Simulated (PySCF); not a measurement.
# One shape, several levels: CH2N2 (cyanamide)

Aim: a comparison of 6 runs (B2PLYP/def2-TZVP, B3LYP/def2-TZVP, M06-2X/def2-TZVP, TPSS/def2-TZVP, revPBE/def2-TZVP, wB97M-V/def2-TZVP) of CH2N2 (cyanamide). Input form: a Python script.

The calculation is run with PySCF 2.14.0.

1 further run of the same task is left out (set aside as unsound or not needed).

**What is known from experiment.**

The gas-phase rotational constants are averages over the 0⁺ and 0⁻ substates of the NH₂ inversion, in Watson's S reduction, with uncertainties of one standard deviation. For the main isotopolog, a refit of earlier rotational and far-infrared lines gives A = 308298.054 ± 0.066, B = 10121.20526 ± 0.00019 and C = 9866.29177 ± 0.00019 MHz, quoted in [1]. Millimetre and submillimetre spectra at room temperature, on samples of natural isotopic composition, give B = 9845.1117 and C = 9604.1886 MHz for H₂¹⁵NCN, and B = 9794.5453 and C = 9555.5977 MHz for H₂NC¹⁵N, all to better than 0.001 MHz [1]. For H₂N¹³CN, where the fit includes earlier lines, B = 10117.0787 ± 0.0009 and C = 9862.3493 ± 0.0011 MHz [1]. Substitution at carbon thus lowers B by only about 4 MHz, against 276 MHz at the amino nitrogen and 327 MHz at the nitrile nitrogen, as expected for a carbon atom close to the centre of mass. A is much less tightly fixed in the ¹⁵N species, at 307820 ± 24 MHz for H₂¹⁵NCN and 308329 ± 24 MHz for H₂NC¹⁵N [1]; the latter agrees with the main isotopolog within about 1.3 standard deviations.

The 0⁺ to 0⁻ tunneling splitting of the main isotopolog is 1486004.28 ± 0.18 MHz, or roughly 50 cm⁻¹, from the same refit [1]. Fits of the rotational spectra give 1460174 ± 120 MHz for H₂¹⁵NCN, 1486116 ± 120 MHz for H₂NC¹⁵N and 1486522 ± 66 MHz for H₂N¹³CN [1]. Among these three heavy-atom substitutions, only that at the amino nitrogen, which takes part directly in the inversion, changes the splitting by more than one per cent. A compiled inversion barrier of 2.03 kcal/mol, from microwave spectroscopy [5], is an old, model-dependent value; later work puts the barrier lower, near 1.4 kcal/mol.

The dipole component along a is 4.25 ± 0.02 D in the 0⁺ state, and that in 0⁻ is equal to it within the uncertainty; a c-type transition moment of 0.91 ± 0.02 D connects the two states (earlier measurements quoted in [1]). A compiled total dipole moment is 4.27 D, with a lower accuracy grade [4].

Compiled values put the first ionisation energy at 10.4 eV [2] and the proton affinity at 805.6 kJ/mol [3]. The zero-point energy of the added bond makes the proton affinity smaller than the bare electronic energy difference, by roughly 30 kJ/mol.

Sources

[1] "Laboratory spectroscopic study of the $^{15}$N isotopomers of cyanamide, H$_2$NCN, and a search for them toward IRAS 16293$-$2422 B" (2019, arXiv:1901.00421)
[2] a printed reference work, on gas-phase proton affinities and ionisation energies
[3] a printed reference work, on gas-phase proton affinities of small molecules
[4] a printed reference work, on gas-phase electric dipole moments of small molecules
[5] a printed reference work, on pyramidal nitrogen inversion barriers and tunneling splittings

This is context; the session makes no direct comparison.

## Step 1: The molecule

The species is CH2N2 (5 atoms), meant as a singlet with charge 0. SMILES: `N#CN`. One bond was lengthened or shortened from a relaxed shape.

Bond lengths: N1–C2 1.154 Å, C2–N3 1.736 Å, N3–H4 1.009 Å, N3–H5 1.009 Å. Angles: N1–C2–N3 177.4°, C2–N3–H4 115.2°, C2–N3–H5 115.2°, H4–N3–H5 113.6°.

## Step 2: The energy at B2PLYP/def2-TZVP (run 1)

The input, input.py:

```python
from pyscf import gto, dft, mp

mol = gto.M(
    atom='''
N      0.515226    -1.521827     1.650041
C      0.284156    -0.775087     0.800881
N     -0.007960     0.313840    -0.518670
H     -0.900000     0.205110    -0.976640
H      0.243420     1.275350    -0.346570
''',
    basis='def2-tzvp',
    max_memory=1860,
    verbose=4,
    charge=0,
    spin=0,
)

ks = dft.RKS(mol, xc='0.53*HF + 0.47*B88, 0.73*LYP')
ks.conv_tol = 1e-10
ks.grids.level = 5
ks.kernel()
if not ks.converged:
    ks = ks.newton().run(ks.mo_coeff, ks.mo_occ)

pt = mp.MP2(ks, frozen=3).run()
etot = ks.e_tot + 0.27 * pt.e_corr
print('PT2 part  %.8f' % (0.27 * pt.e_corr))
print(f'total energy: {etot:.8f} hartree')
```

On the command line:

```sh
OMP_NUM_THREADS=1 python input.py
```

Output:

```text
PySCF version 2.14.0

[... 79 lines left out ...]
converged SCF energy = -148.478453257021
[... 1 line left out ...]
******** <class 'pyscf.mp.mp2.RMP2'> ********
nocc = 8, nmo = 102
frozen orbitals 3
E(RMP2) = -149.163934664726  E_corr = -0.685481407705665
E(SCS-RMP2) = -149.152373873942  E_corr = -0.673920616921033
E_corr(same-spin) = -0.171527391145113
E_corr(oppo-spin) = -0.513954016560552
PT2 part  -0.18507998
total energy: -148.66353324 hartree
```

Wall time 16 s (1 thread of Arm Neoverse V1, shared host); peak memory 0.52 GiB.

## Step 3: A single-point energy at B3LYP/def2-TZVP (run 2)

The input, input.py:

```python
from pyscf import gto, dft

mol = gto.M(
    atom='''
N    0.515226  -1.521827   1.650041
C    0.284156  -0.775087   0.800881
N   -0.007960   0.313840  -0.518670
H   -0.900000   0.205110  -0.976640
H    0.243420   1.275350  -0.346570
''',
    max_memory=1860,
    spin=0,
    basis='def2-tzvp',
    verbose=3,
)

mf = dft.RKS(mol)
mf.xc = 'b3lyp'
mf.conv_tol = 1e-10
mf.grids.level = 5
mf.kernel()
if not mf.converged:
    mf = mf.newton().run(mf.mo_coeff, mf.mo_occ)

e_final = mf.e_tot
print(f'total energy: {e_final:.8f} hartree')
```

On the command line:

```sh
OMP_NUM_THREADS=1 python input.py
```

Output:

```text
converged SCF energy = -148.780788952511
total energy: -148.78078895 hartree
```

Wall time 14 s (1 thread of Arm Neoverse V1, shared host); peak memory 0.52 GiB.

Runs 3 to 5 aren't shown in full; the table further down has their settings and results.

## Step 4: A single-point energy at wB97M-V/def2-TZVP (run 6)

The input, geometry.xyz:

```xyz
5

N      0.515226    -1.521827     1.650041
C      0.284156    -0.775087     0.800881
N     -0.007960     0.313840    -0.518670
H     -0.900000     0.205110    -0.976640
H      0.243420     1.275350    -0.346570
```

The input, run.py:

```python
from pyscf import gto, dft

mol = gto.M(
    atom='geometry.xyz',
    verbose=3,
    basis='def2-tzvp',
    max_memory=1860,
)

mf = dft.RKS(mol, xc='wb97m-v')
mf.conv_tol = 1e-10
mf.nlcgrids.level = 1
mf.grids.level = 5
mf.kernel()
if not mf.converged:
    mf = mf.newton().run(mf.mo_coeff, mf.mo_occ)

energy = mf.e_tot
print(f'total energy: {energy:.8f} hartree')
```

On the command line:

```sh
OMP_NUM_THREADS=1 python run.py
```

Output:

```text
converged SCF energy = -148.727944051557
total energy: -148.72794405 hartree
```

Run time: 64 s. Hardware: 1 thread of Arm Neoverse V1, shared host; peak memory 0.59 GiB.

## Step 5: All runs side by side

| run | level | frozen core orbitals | nlc grid | energy (Eh) | dipole moment (D) | HOMO energy (eV) | LUMO energy (eV) | wall time |
| --- | --- | --- | --- | --- | --- | --- | --- | --- |
| 1 | B2PLYP/def2-TZVP | 3 | – | -148.663533 | 4.27 | -9.99 | -0.16 | 16 s |
| 2 | B3LYP/def2-TZVP | – | – | -148.780789 | 4.10 | -8.31 | -1.93 | 14 s |
| 3 | M06-2X/def2-TZVP | – | – | -148.714506 | 4.08 | -10.06 | -0.58 | 34 s |
| 4 | TPSS/def2-TZVP | – | – | -148.802030 | 3.98 | -7.08 | -2.51 | 29 s |
| 5 | revPBE/def2-TZVP | – | – | -148.745715 | 3.92 | -6.92 | -2.62 | 13 s |
| 6 | wB97M-V/def2-TZVP | – | 1 | -148.727944 | 4.12 | -10.95 | 0.48 | 64 s |

## Step 6: Summary of results

| quantity | value |
| --- | --- |
| run 6: total energy | -148.72794 Eh |
| run 6: dipole moment | 4.12 D |
| run 6: HOMO energy | -10.95 eV |
| run 6: LUMO energy | 0.48 eV |
| run 6: HOMO–LUMO gap | 11.43 eV |

In words: The dipole moment (its size) runs from 3.92 D (revPBE/def2-TZVP) to 4.27 D (B2PLYP/def2-TZVP). A double hybrid's value is that of its SCF part. The HOMO–LUMO gap runs from 4.30 eV (revPBE/def2-TZVP) to 11.43 eV (wB97M-V/def2-TZVP). Totals of different functionals can't be ranked against each other. All runs together took 2.8 min, the longest 64 s.
